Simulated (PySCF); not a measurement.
# CH3N (methanimine): levels of theory compared

Aim: a comparison of 6 runs (SVWN5/STO-6G, wB97X-V/STO-6G, MP2/STO-6G, CISD/STO-6G, UCCSD(T)/STO-6G, FCI/STO-6G) of CH3N (methanimine). Input form: a Python script.

The results are computed with PySCF 2.14.0.

8 further runs of the same task are left out: 8 set aside as unsound or not needed.

**What is known from experiment.**

The vibrational fundamentals are the best established values. They were measured by infrared absorption at $3.2\ \mathrm{K}$ on molecules isolated in solid para-hydrogen [2]. The matrix was deposited from methylamine, $\mathrm{Cl_2}$ and para-hydrogen, then photolysed to release Cl atoms and irradiated in the infrared [2]. Nine lines were assigned to methanimine, whose spectrum in this host was already known [2]; they match the nine modes of the molecule.

The N–H stretch lies at $3260.2\ \mathrm{cm^{-1}}$ and the two C–H stretches at $3022.4$ and $2912.1\ \mathrm{cm^{-1}}$ [2]. The C=N stretch is at $1637.4\ \mathrm{cm^{-1}}$, the $\mathrm{CH_2}$ scissor at $1450.2\ \mathrm{cm^{-1}}$ and the H–N–C bend at $1343.3\ \mathrm{cm^{-1}}$ [2]. The three lowest fundamentals are at $1125.1$, $1060.3$ and $1056.9\ \mathrm{cm^{-1}}$ [2]. The last two are an in-plane and an out-of-plane mode, so they are better matched by symmetry than by order.

Para-hydrogen perturbs the molecule little, and the gas-phase band origins lie within about $3\ \mathrm{cm^{-1}}$ of these lines. Anharmonicity matters far more: harmonic wavenumbers lie above the fundamentals, by roughly $100$ to $200\ \mathrm{cm^{-1}}$ for the N–H and C–H stretches and by some tens or less for the other modes.

The geometry comes from reference works and is not a fine test of a calculation. The C=N bond length is $1.273\ \mathrm{Å}$ and the N–H length $1.023\ \mathrm{Å}$ [4]; the H–N–C angle is $110.5^\circ$ [3].

The compiled first ionisation energy is $9.9\ \mathrm{eV}$ [1]. This is close to the known adiabatic threshold; the vertical energy is higher by about half an electronvolt.

The separate C–H lengths are doubtful. An older structure gives $1.081\ \mathrm{Å}$ for the bond anti to N–H and $1.103\ \mathrm{Å}$ for the syn bond [4]. The syn bond is indeed the longer, but the difference of $0.022\ \mathrm{Å}$ is several times too large. Their mean, $1.092\ \mathrm{Å}$, is the safer figure for comparison.

Sources

[1] a printed reference work, on gas-phase proton affinities and ionisation energies
[2] "A chemical link between methylamine and methylene imine and implications for interstellar glycine formation" (2022, doi:10.1038/s42004-022-00677-5)
[3] a printed reference work, on equilibrium geometries of small hydride molecules
[4] a printed reference work, on calculated and experimental geometries of small molecules

The runs below aren't set against these values.

**1. The system as given**

CH3N has 5 atoms, charge 0, and is taken as a singlet. As SMILES, `C=N`. The N2–H5 distance was set to 1.837 Å, away from the relaxed value. At this shape a bond of the SMILES string is far longer than usual.

Bond lengths: C1–N2 1.261 Å, C1–H3 1.096 Å, C1–H4 1.092 Å. Angles: N2–C1–H3 124.9°, N2–C1–H4 118.8°, H3–C1–H4 116.3°.

**2. A single-point energy at SVWN5/STO-6G (run 1)**

Contents of input.xyz:

```xyz
5

C      0.423974    -1.054863    -0.047835
N      1.084374    -0.014063    -0.311735
H     -0.629026    -1.068963     0.256865
H      0.918674    -2.025263    -0.122035
H      0.046700     1.489800    -0.118600
```

Contents of job.py:

```python
from pyscf import gto, dft

system = gto.M(
    atom='input.xyz',
    charge=0,
    max_memory=1860,
    basis='sto-6g',
    spin=0,
    verbose=4,
)

mf = dft.RKS(system)
mf.xc = 'svwn'
mf.conv_tol = 1e-10
mf.grids.level = 5
mf.kernel()
if not mf.converged:
    mf = mf.newton().run(mf.mo_coeff, mf.mo_occ)

e_final = mf.e_tot
print('Final energy', e_final)
```

The run is started by

```
OMP_NUM_THREADS=1 python job.py
```

What it wrote:

```text
PySCF version 2.14.0

[INPUT] num. atoms = 5
[INPUT] num. electrons = 16
[INPUT] charge = 0
[INPUT] spin (= nelec alpha-beta = 2S) = 0
[INPUT] symmetry False subgroup None
[INPUT] Mole.unit = angstrom
[INPUT] Symbol           X                Y                Z      unit          X                Y                Z       unit  Magmom
[INPUT]  1 C      0.423974000000  -1.054863000000  -0.047835000000 AA    0.801194743936  -1.993402168937  -0.090395049169 Bohr   0.0
[INPUT]  2 N      1.084374000000  -0.014063000000  -0.311735000000 AA    2.049169876599  -0.026575218490  -0.589093773441 Bohr   0.0
[INPUT]  3 H     -0.629026000000  -1.068963000000   0.256865000000 AA   -1.188686865231  -2.020047307293   0.485404500986 Bohr   0.0
[INPUT]  4 H      0.918674000000  -2.025263000000  -0.122035000000 AA    1.736042257759  -3.827192400215  -0.230612727611 Bohr   0.0
[INPUT]  5 H      0.046700000000   1.489800000000  -0.118600000000 AA    0.088250210017   2.815313980377  -0.224121518373 Bohr   0.0

nuclear repulsion = 30.9135889371017
number of shells = 9
number of NR pGTOs = 78
number of NR cGTOs = 13
basis = sto-6g
ecp = {}

******** <class 'pyscf.dft.rks.RKS'> ********
method = RKS
initial guess = minao
damping factor = 0
level_shift factor = 0
DIIS = <class 'pyscf.scf.diis.CDIIS'>
diis_start_cycle = 1
diis_space = 8
diis_damp = 0
SCF conv_tol = 1e-10
SCF conv_tol_grad = None
SCF max_cycles = 50
direct_scf = True
direct_scf_tol = 1e-13
XC library pyscf.dft.libxc version 7.0.0
    S. Lehtola, C. Steigemann, M. J.T. Oliveira, and M. A.L. Marques.,  SoftwareX 7, 1–5 (2018)
XC functionals = svwn
    P. A. M. Dirac.,  Math. Proc. Cambridge Philos. Soc. 26, 376 (1930)
    F. Bloch.,  Z. Phys. 57, 545 (1929)
    S. H. Vosko, L. Wilk, and M. Nusair.,  Can. J. Phys. 58, 1200 (1980)
radial grids:
    Treutler-Ahlrichs [JCP 102, 346 (1995); DOI:10.1063/1.469408] (M4) radial grids

becke partition: Becke, JCP 88, 2547 (1988); DOI:10.1063/1.454033
pruning grids: <function nwchem_prune>
grids dens level: 5
symmetrized grids: False
atomic radii adjust function: <function treutler_atomic_radii_adjust>
small_rho_cutoff = 0
Set gradient conv threshold to 1e-05
Initial guess from minao.
tot grids = 155712
init E= -93.3815418310788
  HOMO = -0.201426009836401  LUMO = -0.0522457901331209  gap/eV = 4.05940
cycle= 1 E= -93.263843344533  delta_E= 0.118  |g|= 0.432  |ddm|=  2.8
  HOMO = -0.0365707688382956  LUMO = 0.0885007905379487  gap/eV = 3.40337
cycle= 2 E= -92.5937943660415  delta_E= 0.67  |g|= 1.12  |ddm|= 2.49
  HOMO = -0.137581077031784  LUMO = -0.00135725514096918  gap/eV = 3.70684
cycle= 3 E= -93.3078846499914  delta_E= -0.714  |g|= 0.262  |ddm|= 2.36
  HOMO = -0.143681882854827  LUMO = -0.0228272680392499  gap/eV = 3.28862
cycle= 4 E= -93.3325490607045  delta_E= -0.0247  |g|= 0.121  |ddm|= 0.401
  HOMO = -0.139502435289657  LUMO = -0.00730570906625538  gap/eV = 3.59726
cycle= 5 E= -93.3141545614287  delta_E= 0.0184  |g|= 0.202  |ddm|= 0.407
  HOMO = -0.136029849293483  LUMO = -0.0129716998246387  gap/eV = 3.34858
cycle= 6 E= -93.3337929178829  delta_E= -0.0196  |g|= 0.0822  |ddm|= 0.243
  HOMO = -0.135904852188892  LUMO = -0.0157548176063713  gap/eV = 3.26945
cycle= 7 E= -93.3364900135383  delta_E= -0.0027  |g|= 0.0396  |ddm|= 0.0801
  HOMO = -0.135033457502873  LUMO = -0.0160734183974689  gap/eV = 3.23707
cycle= 8 E= -93.3371906460448  delta_E= -0.000701  |g|= 0.0125  |ddm|= 0.0479
  HOMO = -0.134764563207646  LUMO = -0.0162280545491943  gap/eV = 3.22554
cycle= 9 E= -93.3372682985515  delta_E= -7.77e-05  |g|= 0.000276  |ddm|= 0.022
  HOMO = -0.134748767201653  LUMO = -0.0162163212116941  gap/eV = 3.22543
cycle= 10 E= -93.3372683283807  delta_E= -2.98e-08  |g|= 9.07e-05  |ddm|= 0.000545
  HOMO = -0.134746514530286  LUMO = -0.0162176053158268  gap/eV = 3.22534
cycle= 11 E= -93.3372683321811  delta_E= -3.8e-09  |g|= 7.75e-06  |ddm|= 0.000164
  HOMO = -0.13474663749816  LUMO = -0.0162175159455633  gap/eV = 3.22534
cycle= 12 E= -93.3372683322118  delta_E= -3.07e-11  |g|= 1.08e-06  |ddm|= 1.22e-05
  HOMO = -0.134746829799949  LUMO = -0.0162174687441482  gap/eV = 3.22535
Extra cycle  E= -93.3372683321975  delta_E= 1.43e-11  |g|= 5.68e-06  |ddm|= 1.13e-05
converged SCF energy = -93.3372683321975
Final energy -93.33726833219747
```

Run time: 1.9 s. Hardware: 1 thread of Arm Neoverse V2, shared host; peak memory 0.13 GiB.

**3. A single-point energy at wB97X-V/STO-6G (run 2)**

Contents of job.py:

```python
from pyscf import gto, dft

mol = gto.M(
    atom='''
C      0.801195    -1.993402    -0.090395
N      2.049170    -0.026575    -0.589094
H     -1.188687    -2.020047     0.485405
H      1.736042    -3.827192    -0.230613
H      0.088250     2.815314    -0.224122
''',
    unit='bohr',
    verbose=3,
    basis='sto-6g',
    max_memory=1860,
)

calc0 = dft.RKS(mol, xc='wb97x-v')
calc0.grids.level = 5
calc0.nlcgrids.level = 1
calc0.conv_tol = 1e-10
calc0.kernel()
if not calc0.converged:
    calc0 = calc0.newton().run(calc0.mo_coeff, calc0.mo_occ)

e_tot = calc0.e_tot
print('E = %.10f Eh' % e_tot)
```

The run is started by

```
OMP_NUM_THREADS=1 python job.py
```

What it wrote:

```text
converged SCF energy = -94.1416648629175
E = -94.1416648629 Eh
```

Wall time 14 s (1 thread of Arm Neoverse V2, shared host); peak memory 0.17 GiB.

**4. The energy at MP2/STO-6G (run 3)**

Contents of calc.py:

```python
from pyscf import gto, scf, mp

mol = gto.M(
    atom='''
C      0.801195    -1.993402    -0.090395
N      2.049170    -0.026575    -0.589094
H     -1.188687    -2.020047     0.485405
H      1.736042    -3.827192    -0.230613
H      0.088250     2.815314    -0.224122
''',
    spin=0,
    basis='sto-6g',
    verbose=3,
    max_memory=1860,
    unit='bohr',
    charge=0,
)

myscf = scf.RHF(mol)
myscf.conv_tol = 1e-10
myscf.kernel()
if not myscf.converged:
    myscf = myscf.newton().run(myscf.mo_coeff, myscf.mo_occ)

pt = mp.MP2(myscf, frozen=2).run()
e_tot = pt.e_tot
print('E = %.10f Eh' % e_tot)
```

The run is started by

```
OMP_NUM_THREADS=1 python calc.py
```

What it wrote:

```text
converged SCF energy = -93.5332691637721
E(RMP2) = -93.7077847465627  E_corr = -0.174515582790576
E(SCS-RMP2) = -93.7217667168098  E_corr = -0.18849755303772
E = -93.7077847466 Eh
```

Wall time 0.6 s (1 thread of Arm Neoverse V2, shared host); peak memory 0.12 GiB.

Runs 4 to 5 aren't shown in full; the table further down has their settings and results.

**5. The energy at FCI/STO-6G (run 6)**

Contents of geometry.xyz:

```xyz
5
CH3N
C      0.423974    -1.054863    -0.047835
N      1.084374    -0.014063    -0.311735
H     -0.629026    -1.068963     0.256865
H      0.918674    -2.025263    -0.122035
H      0.046700     1.489800    -0.118600
```

Contents of job.py:

```python
from pyscf import gto, scf, mcscf

molecule = gto.Mole()
molecule.atom = 'geometry.xyz'
molecule.charge = 0
molecule.max_memory = 1860
molecule.verbose = 3
molecule.basis = 'sto-6g'
molecule.build()

mf = scf.RHF(molecule)
mf.conv_tol = 1e-10
mf.kernel()
if not mf.converged:
    mf = mf.newton().run(mf.mo_coeff, mf.mo_occ)

cas = mcscf.CASCI(mf, mf.mo_coeff.shape[-1] - 2, (molecule.nelec[0] - 2, molecule.nelec[1] - 2))  # full CI above the frozen core
cas.fix_spin_(ss=0.0)
cas.kernel()
energy = cas.e_tot
print(f'total energy: {energy:.8f} hartree')
```

The run is started by

```
OMP_NUM_THREADS=1 python job.py
```

What it wrote:

```text
converged SCF energy = -93.5332691660312
CASCI E = -93.7774698812356  E(CI) = -34.4640708428989  S^2 = 0.0000000
total energy: -93.77746988 hartree
```

It took 4.2 s on 1 thread of Arm Neoverse V2, shared host; peak memory 0.16 GiB.

**6. The series**

```
run            level  nlc grid  integration grid  energy (Eh)  dipole moment (D) of the reference  HOMO energy (eV)  LUMO energy (eV)  wall time
  1     SVWN5/STO-6G         –                 5   -93.337268                                1.75             -3.67             -0.44      1.9 s
  2   wB97X-V/STO-6G         1                 5   -94.141665                                1.73             -7.46              2.72       14 s
  3       MP2/STO-6G         –                 –   -93.707785                                1.79             -7.73              4.69      0.6 s
  4      CISD/STO-6G         –                 –   -93.744021                                1.79             -7.73              4.69     0.62 s
  5  UCCSD(T)/STO-6G         –                 –   -93.770631                                1.80            -10.30              8.01     0.86 s
  6       FCI/STO-6G         –                 –   -93.777470                                1.79             -7.73              4.69      4.2 s
```

**7. Outcome**

| quantity | value |
| --- | --- |
| run 6: total energy | -93.77747 Eh |
| run 6: dipole moment (Hartree–Fock density) | 1.79 D |
| run 6: HOMO energy (Hartree–Fock orbitals) | -7.73 eV |
| run 6: LUMO energy (Hartree–Fock orbitals) | 4.69 eV |
| run 6: HOMO–LUMO gap (Hartree–Fock orbitals) | 12.42 eV |
| run 6: correlation energy (2 core orbitals frozen) | -244.2 mEh |

**Reading.** Against full CI in this basis: MP2 +69.7 mEh; CISD +33.4 mEh; UCCSD(T) +6.8 mEh. Totals of different functionals can't be ranked against each other. In runs 1, 2, 3, 4, 5, 6 the basis is minimal, so the values are rough. In runs 1, 2, 3, 4 a closed-shell determinant meets a far-stretched bond, which it describes badly. Spin contamination of the reference: run 5 ⟨S²⟩ = 1.23. Where it is this large, the reference is a mixture of spin states, and values that rest on it are in doubt. All runs together took 22 s, the longest 14 s.
